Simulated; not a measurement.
**C3H8: geometry optimisation from a Python script**

Wanted for C3H8: a geometry optimisation.

Computed with the Python package of the program. Level of theory: PBE0/cc-pVDZ.

### Step 1. The system

Bond lengths: C1–C2 1.519 Å, C2–C3 1.519 Å, C1–H4 1.094 Å, C1–H5 1.095 Å, C1–H6 1.095 Å, C2–H7 1.096 Å, C2–H8 1.096 Å, C3–H9 1.094 Å, C3–H10 1.095 Å, C3–H11 1.095 Å. Angles (14 of 18 angles, heavy atoms first): C1–C2–C3 111.7°, C1–C2–H7 109.4°, C1–C2–H8 109.4°, C3–C2–H7 109.4°, C3–C2–H8 109.4°, C2–C1–H4 110.3°, C2–C1–H5 111.0°, C2–C1–H6 111.0°, C2–C3–H9 110.3°, C2–C3–H10 111.0°, C2–C3–H11 111.0°, H7–C2–H8 107.3°, H4–C1–H5 108.1°, H4–C1–H6 108.1°.

No structure file is read: the coordinates are typed or built in the script.

### Step 2. Script

Contents of c3h8.py:

```python
"""Geometry optimisation of C3H8."""

import itertools

import dft
from ase.data import atomic_numbers, covalent_radii
import numpy as np
from rdkit import Chem
from rdkit.Chem import AllChem


def main() -> None:
    # a force-field geometry from the SMILES
    rd = Chem.AddHs(Chem.MolFromSmiles("CCC"))
    AllChem.EmbedMolecule(rd, randomSeed=839)
    AllChem.UFFOptimizeMolecule(rd)
    c3h8 = dft.Crystal.molecule()
    for atom, xyz in zip(rd.GetAtoms(), rd.GetConformer().GetPositions()):
        c3h8 = c3h8.atom(atom.GetSymbol(), xyz.round(5).tolist())

    job = c3h8.calculation().basis(gaussian="cc-pVDZ").functional("pbe0").accuracy("medium")
    symbols = [site.symbol for site in c3h8.cartesian_sites]
    start = np.array([site.position_ang for site in c3h8.cartesian_sites], dtype=float)
    def progress(event):
        if event["event"] == "relax_step":
            row = event["data"]
            print(f"step {row['step']:3d}  E = {row['lagrangian_ev']:.6f} eV  largest force component {row['allowed_force_max_ev_ang']:.4f} eV/A")


    r = job.relax(force_tolerance=0.02, max_steps=100).session().plan().execute(on_event=progress).report
    end = np.array(r["positions_ang"])

    for key in ("converged", "free_energy_ev", "reference_energy_ev", "n_frozen", "n_occupied", "n_virtual"):
        print(f"{key:22s} {r[key]}")

    # pairs closer than 1.2 times the sum of covalent radii, before or after
    radius = [covalent_radii[atomic_numbers[s]] for s in symbols]
    span = lambda where, i, j: np.linalg.norm(where[i] - where[j])
    bonded = [(i, j) for i, j in itertools.combinations(range(len(symbols)), 2) if min(span(start, i, j), span(end, i, j)) < 1.2 * (radius[i] + radius[j])]
    print("pair        before    after (A)")
    for i, j in bonded:
        print(f"{symbols[i]}{i}-{symbols[j]}{j}".ljust(10), f"{span(start, i, j):8.4f} {span(end, i, j):8.4f}")


if __name__ == "__main__":
    main()
```

### Step 3. What the engine is handed

The package turns the script's settings into the engine's input:

```yaml
crystal:
  periodic: [false, false, false]
  atoms:
    - { symbol: C, position_ang: [-1.25765, 0.14665, 0.20072] }
    - { symbol: C, position_ang: [-0.00285, -0.45469, -0.42492] }
    - { symbol: C, position_ang: [1.25984, 0.20176, 0.12487] }
    - { symbol: H, position_ang: [-2.15708, -0.35109, -0.21908] }
    - { symbol: H, position_ang: [-1.31671, 1.23351, -0.02149] }
    - { symbol: H, position_ang: [-1.24977, -0.00323, 1.30146] }
    - { symbol: H, position_ang: [0.02747, -1.54479, -0.21066] }
    - { symbol: H, position_ang: [-0.03912, -0.31441, -1.5268] }
    - { symbol: H, position_ang: [2.15327, -0.25672, -0.34894] }
    - { symbol: H, position_ang: [1.25783, 1.28988, -0.09905] }
    - { symbol: H, position_ang: [1.32476, 0.05313, 1.22389] }
accuracy: medium
basis:
  gaussian:
    orbitals: cc-pVDZ
hamiltonian:
  xc: pbe0
relax:
  f_tol: 0.02
  max_steps: 100
```

### Step 4. The run

Run with:

```bash
$ python c3h8.py
```

**Question.** What results will this script give? Wanted: total energy; dipole moment; moves of the relaxation; energy gained; last largest force component.

As calculated:

| quantity | value |
| --- | --- |
| total energy | -3237.8698 eV |
| dipole moment | 0.06 D |
| moves of the relaxation | 3 |
| energy gained | 0.032 eV |
| last largest force component | 0.0188 eV/Å |

The relaxation took 3 moves; the largest shift is 0.033 Å. Against the measured dipole moment of C3H8, 0.084 D (a printed reference work, data compilation), the calculated 0.06 D is off by -23.1 %. The end point is the stationary point reached from this start; no frequency run checks that it is a minimum, and the basis set is modest.

**Sources of the measured values.**

Q: How long are the bonds?
A: The C–C bond length is $1.52226 \pm 0.00006$ Å [2]. The C–H lengths are $1.08940 \pm 0.00022$ Å for the methyl hydrogen in the plane of the carbon atoms, $1.09087 \pm 0.00010$ Å for the methyl hydrogens out of that plane, and $1.09184 \pm 0.00015$ Å in the methylene group [2].

Q: What are the bond angles?
A: The C–C–C angle is $112.070 \pm 0.006^\circ$ [2]. The H–C–H angle is $106.448 \pm 0.044^\circ$ in the methylene group and $107.642 \pm 0.031^\circ$ between the two out-of-plane methyl hydrogens [2].

Q: How was this structure obtained?
A: It is a semiexperimental equilibrium structure, from a weighted fit to the gas-phase rotational constants of six isotopologues, corrected with MP2 rovibrational terms [2]. A second fit, with a different weighting (IRLS), moves the bond lengths by up to about $0.0004$ Å [2], which is more than the uncertainties given above.

Q: What are the rotational constants?
A: For the vibrational ground state of the parent isotopologue, $A_0 = 29207.47$ MHz, $B_0 = 8445.97$ MHz and $C_0 = 7459.00$ MHz, quoted from earlier work [2]. Zero-point motion makes these constants lower, by roughly 1%, than those of the static equilibrium structure, to which the lengths and angles above already refer.

Q: How strongly does the molecule bind a positron?
A: Resonant annihilation of positrons in the low-pressure gas gives a binding energy of $16 \pm 3$ meV for the neutral molecule [1]. This is described as an improved measurement; an earlier one, quoted in the same paper, gave $10$ meV [1].

Sources

[1] "Effect of chlorination on positron binding to hydrocarbons: experiment and theory" (2021, arXiv:2104.05338)
[2] "Equilibrium Structures of Propane and 2,2-Difluoropropane and Comparison with Other Two-Top Molecules" (2024, doi:10.3390/molecules29204877)

From a printed reference work, data compilation, for the gas of C3H8: dipole moment 0.084 D.

Of two timed runs behind this (inputs of 11 atoms), the shorter needed 6.7 s of wall time and the longer 7.1 s, on one thread of Intel Xeon 6975P-C (Granite Rapids). The hosts were shared, and the program was a development build.
